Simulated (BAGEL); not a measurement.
**CASPT2(4,5)/6-31G(d) (density fitting with qzvpp-jkfit, spherical functions) run of BH (SMILES [BH])**

What is the vertical electron affinity of BH at CASPT2(4,5)/6-31G* (density fitting with qzvpp-jkfit, spherical functions)? 

The calculation is run with BAGEL 1.2.2.

3 further runs of the same task are left out: 3 set aside as unsound or not needed.

**Experimental background.**

The sharpest test is rotational. For ¹¹BH in its ground state, X¹Σ⁺ (v=0), the J=1–0 transition lies at 708309.211 MHz with hyperfine structure removed, uncertain by 9 kHz [5]. It was measured by millimetre-wave spectroscopy with fluorescence detection, in a supersonic beam made by photodissociating diborane in argon [5]. The frequency is close to 2B₀, not B₀ itself.

The same work gives ground-state ¹¹B constants: a quadrupole coupling eq₀Q of −6.43 ± 0.05 MHz and a nuclear spin-rotation constant of 0.410 ± 0.005 MHz [5]. Both test a calculation to about 1%.

Constants for the excited A¹Π (v=0) state come from fitting six components to the optical R(0) line [5] and are much coarser. The ¹¹B quadrupole couplings are eq₀Q = 30 ± 6 MHz and eq₂Q = −27 ± 6 MHz [5], good only for a rough comparison, and the sign and size of eq₂Q depend on the convention used to define it. The nuclear spin–electron orbital constants are 108 ± 11 MHz for ¹¹B and 36 ± 5 MHz for ¹H [5].

Reference works give a bond length of 1.232 Å [4] or 1.233 Å [6], and a harmonic frequency ωₑ of 2366.9 cm⁻¹ [4]. The latter compares directly with a computed harmonic frequency, not with an observed fundamental.

The compiled thermochemistry is looser. The standard enthalpy of formation of the gas is given as 443 ± 8 kJ/mol [1]; an older figure is 449.61 kJ/mol at 298 K [2, 3], with 446.4 kJ/mol at 0 K [3]. The older 298 K figure falls within the uncertainty of the first, so these values cannot separate methods that differ by a few kJ/mol.

The compiled bond enthalpy at 298 K is 79 ± 1 kcal/mol [7], and the atomization energy is 79.1 kcal/mol [8]. Both are old and appear low, since later work gives about 82 kcal/mol.

Zero-point motion, absent from a static calculation, lowers the dissociation energy by roughly 3 kcal/mol and the rotational frequency by roughly 2%.

Sources

[1] a printed reference work, on thermochemical and electrochemical data tables
[2] a printed reference work, on thermochemical data of aluminium and boron compounds
[3] a printed reference work, on gas-phase heats of formation of small molecules
[4] a printed reference work, on ab initio calculations of small molecule properties
[5] "Vibrational branching ratios and hyperfine structure of $^{11}$BH and its suitability for laser cooling" (2014, arXiv:1404.6174)
[6] a printed reference work, on bond force constants and lengths of diatomic molecules
[7] a printed reference work, on ionic radii and diatomic bond strengths tables
[8] a printed reference work, on bond energies and atomization of binary compounds

This is context; the session makes no direct comparison.

### 1 The system as given

BH: 2 atoms, total charge 0, spin state singlet. SMILES: `[BH]`. The bond length is the measured one.

Bond lengths: B1–H2 1.232 Å.

### 2 The energy at CASPT2(4,5)/6-31G(d) (density fitting with qzvpp-jkfit, spherical functions)

caspt2.json reads:

```json
{ "bagel": [

{
  "title": "molecule",
  "basis": "6-31gs.json",
  "df_basis": "qzvpp-jkfit",
  "angstrom": true,
  "geometry": [
    { "atom": "B", "xyz": [    0.000000,    0.000000,    0.000000 ] },
    { "atom": "H", "xyz": [    0.000000,    0.000000,    1.232400 ] }
  ]
},
{ "title": "hf" },
{ "title": "casscf", "nstate": 1, "nact": 5, "nclosed": 1, "maxiter": 200, "natocc": true },
{ "title": "print", "file": "orbitals.molden", "orbitals": true },
{ "title": "smith", "method": "caspt2", "ms": true, "xms": true, "sssr": true, "shift": 0.0, "ncore": 1 }

]}
```

The basis set 6-31G* is read from a file made from the Basis Set Exchange's data (not shown).

The run is started by

```bash
BAGEL_NUM_THREADS=1 BAGEL caspt2.json > caspt2.out
```

The program printed:

```text
* using 1 threads per process

  ===============================================================
  ===============================================================

  *** Geometry ***

  { "atom" : "B", "xyz" : [      0.000000,      0.000000,      0.000000 ] },
  { "atom" : "H", "xyz" : [      0.000000,      0.000000,      2.328898 ] },

  Number of auxiliary basis functions:       93

  Since a DF basis is specified, we compute 2- and 3-index integrals:
    o Being stored without compression. Storage requirement is 0.000 GB

  Number of basis functions:       16
  Number of electrons      :        6

    * METHOD: MOLECULE                             0.01

  *** RHF ***

  === Nuclear Repulsion ===
     2.1469377259

      * DIIS with orbital gradients will be used.

  === RHF iteration (6-31gs.json) ===
      0        -25.10676045          0.01239802           0.00
      1        -25.11664183          0.00383005           0.00
      2        -25.11795773          0.00037169           0.00
      3        -25.11797964          0.00006235           0.00
      4        -25.11798034          0.00000442           0.00
      5        -25.11798034          0.00000029           0.00
      6        -25.11798034          0.00000004           0.00
      7        -25.11798034          0.00000000           0.00
    * SCF iteration converged.

    * Permanent dipole moment:
           (    0.000000,     0.000000,    -0.578163) a.u.

    * METHOD: HF                                   0.02

  ---------------------------
      CASSCF calculation
  ---------------------------

    * nstate   :      1
    * nclosed  :      1
    * nact     :      5
    * nvirt    :     10
  === CASSCF iteration (6-31gs.json) ===

    * Using the second-order algorithm

      0  0       -25.14529539     8.45e-03      0.00

      1  0       -25.16983071     3.15e-03      0.01

      2  0       -25.17159244     7.63e-04      0.01

      3  0       -25.17169956     2.57e-04      0.01

      4  0       -25.17170811     8.09e-05      0.01

      5  0       -25.17170874     2.40e-05      0.01

      6  0       -25.17170879     6.87e-06      0.01

      7  0       -25.17170879     1.93e-06      0.01

      8  0       -25.17170879     5.39e-07      0.01

      9  0       -25.17170879     1.49e-07      0.01

     10  0       -25.17170879     4.11e-08      0.00

     11  0       -25.17170879     1.13e-08      0.00

     12  0       -25.17170879     3.12e-09      0.00

    * Second-order optimization converged. *

     guess   0:   closed 11...                open .....

  === FCI iteration ===

      0  0       -25.11721839     2.16e-02      0.00
      1  0       -25.16789659     6.97e-03      0.00
      2  0       -25.17161118     1.19e-03      0.00
      3  0       -25.17170490     2.07e-04      0.00
      4  0       -25.17170870     3.47e-05      0.00
      5  0       -25.17170879     5.12e-06      0.00
      6  0       -25.17170879     4.15e-07      0.00
      7  0       -25.17170879     4.42e-08      0.00
      8  0       -25.17170879     4.26e-09      0.00
      9  0       -25.17170879     2.97e-10      0.00
     10  0 *     -25.17170879     6.21e-12      0.00

     * ci vector, state   0, <S^2> = 0.0000
       22...     0.9582757009
       2.2..    -0.1897215360
       2..2.    -0.1897215360
       .2..2    -0.0873348002

    * METHOD: CASSCF                               0.07

    * METHOD: PRINT                                0.00

  === SMITH program ===

    * freezing 1 orbital

    * Approximate memory requirement for SMITH calulation per MPI process:
      o Storage requirement for T-amplitude, lambda, and residual is 0.00 GB
      o Storage requirement for MO integrals is 0.00 GB
    * Calculating and saving rdm4f

    * Zeroth order energy : state  0       -1.7662223413

    * CASPT2 iteration is performed using redundant basis

      ---- iteration ----

        0    -0.01993603     0.00804139      0.01
        1    -0.02024075     0.00106757      0.01
        2    -0.02025035     0.00016092      0.01
        3    -0.02025055     0.00002424      0.01
        4    -0.02025055     0.00000418      0.01
        5    -0.02025055     0.00000056      0.01

      -------------------

    * CASPT2 energy : state  0      -25.1919593460
        reference weight              0.9916697991

    * METHOD: SMITH                                0.08

  ===============================================================
```

Wall time 0.32 s (1 thread of Arm Neoverse V1, shared host).

### 3 The doublet anion at the same level

input.json reads:

```json
{ "bagel": [

{
  "title": "molecule",
  "basis": "6-31gs.json",
  "df_basis": "qzvpp-jkfit",
  "angstrom": true,
  "geometry": [
    { "atom": "B", "xyz": [    0.000000,    0.000000,    0.000000 ] },
    { "atom": "H", "xyz": [    0.000000,    0.000000,    1.232400 ] }
  ]
},
{ "title": "hf" },
{ "title": "casscf", "nstate": 1, "nact": 5, "nclosed": 1, "charge": -1, "nspin": 1, "maxiter": 200, "natocc": true },
{ "title": "print", "file": "orbitals.molden", "orbitals": true },
{ "title": "smith", "method": "caspt2", "ms": true, "xms": true, "sssr": true, "shift": 0.0, "ncore": 1 }

]}
```

The basis set 6-31G* is read from a file made from the Basis Set Exchange's data (not shown).

The run is started by

```bash
BAGEL_NUM_THREADS=1 BAGEL input.json > input.out
```

The program printed:

```text
* using 1 threads per process

  ===============================================================
  ===============================================================

  *** Geometry ***

  { "atom" : "B", "xyz" : [      0.000000,      0.000000,      0.000000 ] },
  { "atom" : "H", "xyz" : [      0.000000,      0.000000,      2.328898 ] },

  Number of auxiliary basis functions:       93

  Since a DF basis is specified, we compute 2- and 3-index integrals:
    o Being stored without compression. Storage requirement is 0.000 GB

  Number of basis functions:       16
  Number of electrons      :        6

    * METHOD: MOLECULE                             0.01

  *** RHF ***

  === Nuclear Repulsion ===
     2.1469377259

      * DIIS with orbital gradients will be used.

  === RHF iteration (6-31gs.json) ===
      0        -25.10676045          0.01239802           0.00
      1        -25.11664183          0.00383005           0.00
      2        -25.11795773          0.00037169           0.00
      3        -25.11797964          0.00006235           0.00
      4        -25.11798034          0.00000442           0.00
      5        -25.11798034          0.00000029           0.00
      6        -25.11798034          0.00000004           0.00
      7        -25.11798034          0.00000000           0.00
    * SCF iteration converged.

    * Permanent dipole moment:
           (    0.000000,     0.000000,    -0.578163) a.u.

    * METHOD: HF                                   0.02

  ---------------------------
      CASSCF calculation
  ---------------------------

    * nstate   :      1
    * nclosed  :      1
    * nact     :      5
    * nvirt    :     10
  === CASSCF iteration (6-31gs.json) ===

    * Using the second-order algorithm

      0  0       -25.06086724     4.20e-02      0.00

      1  0       -25.08749702     3.33e-03      0.01

      2  0       -25.08926736     1.05e-03      0.01

      3  0       -25.08949443     4.20e-04      0.01

      4  0       -25.08955974     1.93e-04      0.01

      5  0       -25.08957619     9.10e-05      0.01

      6  0       -25.08958003     4.30e-05      0.01

      7  0       -25.08958090     2.03e-05      0.01

      8  0       -25.08958109     9.54e-06      0.01

      9  0       -25.08958113     4.47e-06      0.01

     10  0       -25.08958114     2.09e-06      0.01

     11  0       -25.08958114     9.80e-07      0.01

     12  0       -25.08958114     4.58e-07      0.01

     13  0       -25.08958114     2.14e-07      0.01

     14  0       -25.08958114     1.00e-07      0.01

     15  0       -25.08958114     4.68e-08      0.01

     16  0       -25.08958114     2.19e-08      0.01

     17  0       -25.08958114     1.03e-08      0.00

     18  0       -25.08958114     4.76e-09      0.00

    * Second-order optimization converged. *

     guess   0:   closed 11...                open ..1..

  === FCI iteration ===

      0  0       -25.05611165     1.74e-02      0.00
      1  0       -25.08759125     4.73e-03      0.00
      2  0       -25.08949429     9.50e-04      0.00
      3  0       -25.08957689     2.08e-04      0.00
      4  0       -25.08958104     3.41e-05      0.00
      5  0       -25.08958114     6.26e-06      0.00
      6  0       -25.08958114     6.96e-07      0.00
      7  0       -25.08958114     7.40e-08      0.00
      8  0       -25.08958114     1.45e-08      0.00
      9  0       -25.08958114     2.09e-09      0.00
     10  0       -25.08958114     1.93e-10      0.00
     11  0 *     -25.08958114     1.48e-11      0.00

     * ci vector, state   0, <S^2> = 0.7500
       22a..    -0.9738529919
       2.a2.    -0.2010930814
       .2a.2    -0.0802626922

    * METHOD: CASSCF                               0.10

    * METHOD: PRINT                                0.00

  === SMITH program ===

    * freezing 1 orbital

    * Approximate memory requirement for SMITH calulation per MPI process:
      o Storage requirement for T-amplitude, lambda, and residual is 0.00 GB
      o Storage requirement for MO integrals is 0.00 GB
    * Calculating and saving rdm4f

    * Zeroth order energy : state  0       -0.2850760518

    * CASPT2 iteration is performed using redundant basis

      ---- iteration ----

        0    -0.03999683     0.00894765      0.01
        1    -0.04042232     0.00124507      0.01
        2    -0.04043663     0.00019135      0.01
        3    -0.04043692     0.00002839      0.01
        4    -0.04043693     0.00000518      0.01
        5    -0.04043693     0.00000064      0.01

      -------------------

    * CASPT2 energy : state  0      -25.1300180720
        reference weight              0.9820461550

    * METHOD: SMITH                                0.09

  ===============================================================
```

Run time: 0.36 s. Hardware: 1 thread of Arm Neoverse V1, shared host.

### 4 What came out

Level: CASPT2(4,5)/6-31G* (density fitting with qzvpp-jkfit, spherical functions), 1 core orbital frozen.

| quantity | value |
| --- | --- |
| singlet BH: total energy | -25.19196 Eh |
| doublet anion: total energy | -25.13002 Eh |
| vertical electron affinity (to the doublet anion) | -1.686 eV |

What this shows: The anion lies 1.69 eV (163 kJ/mol) above the neutral: the electron isn't bound at this level, and such a value depends on the basis. Without diffuse functions anions come out too high.
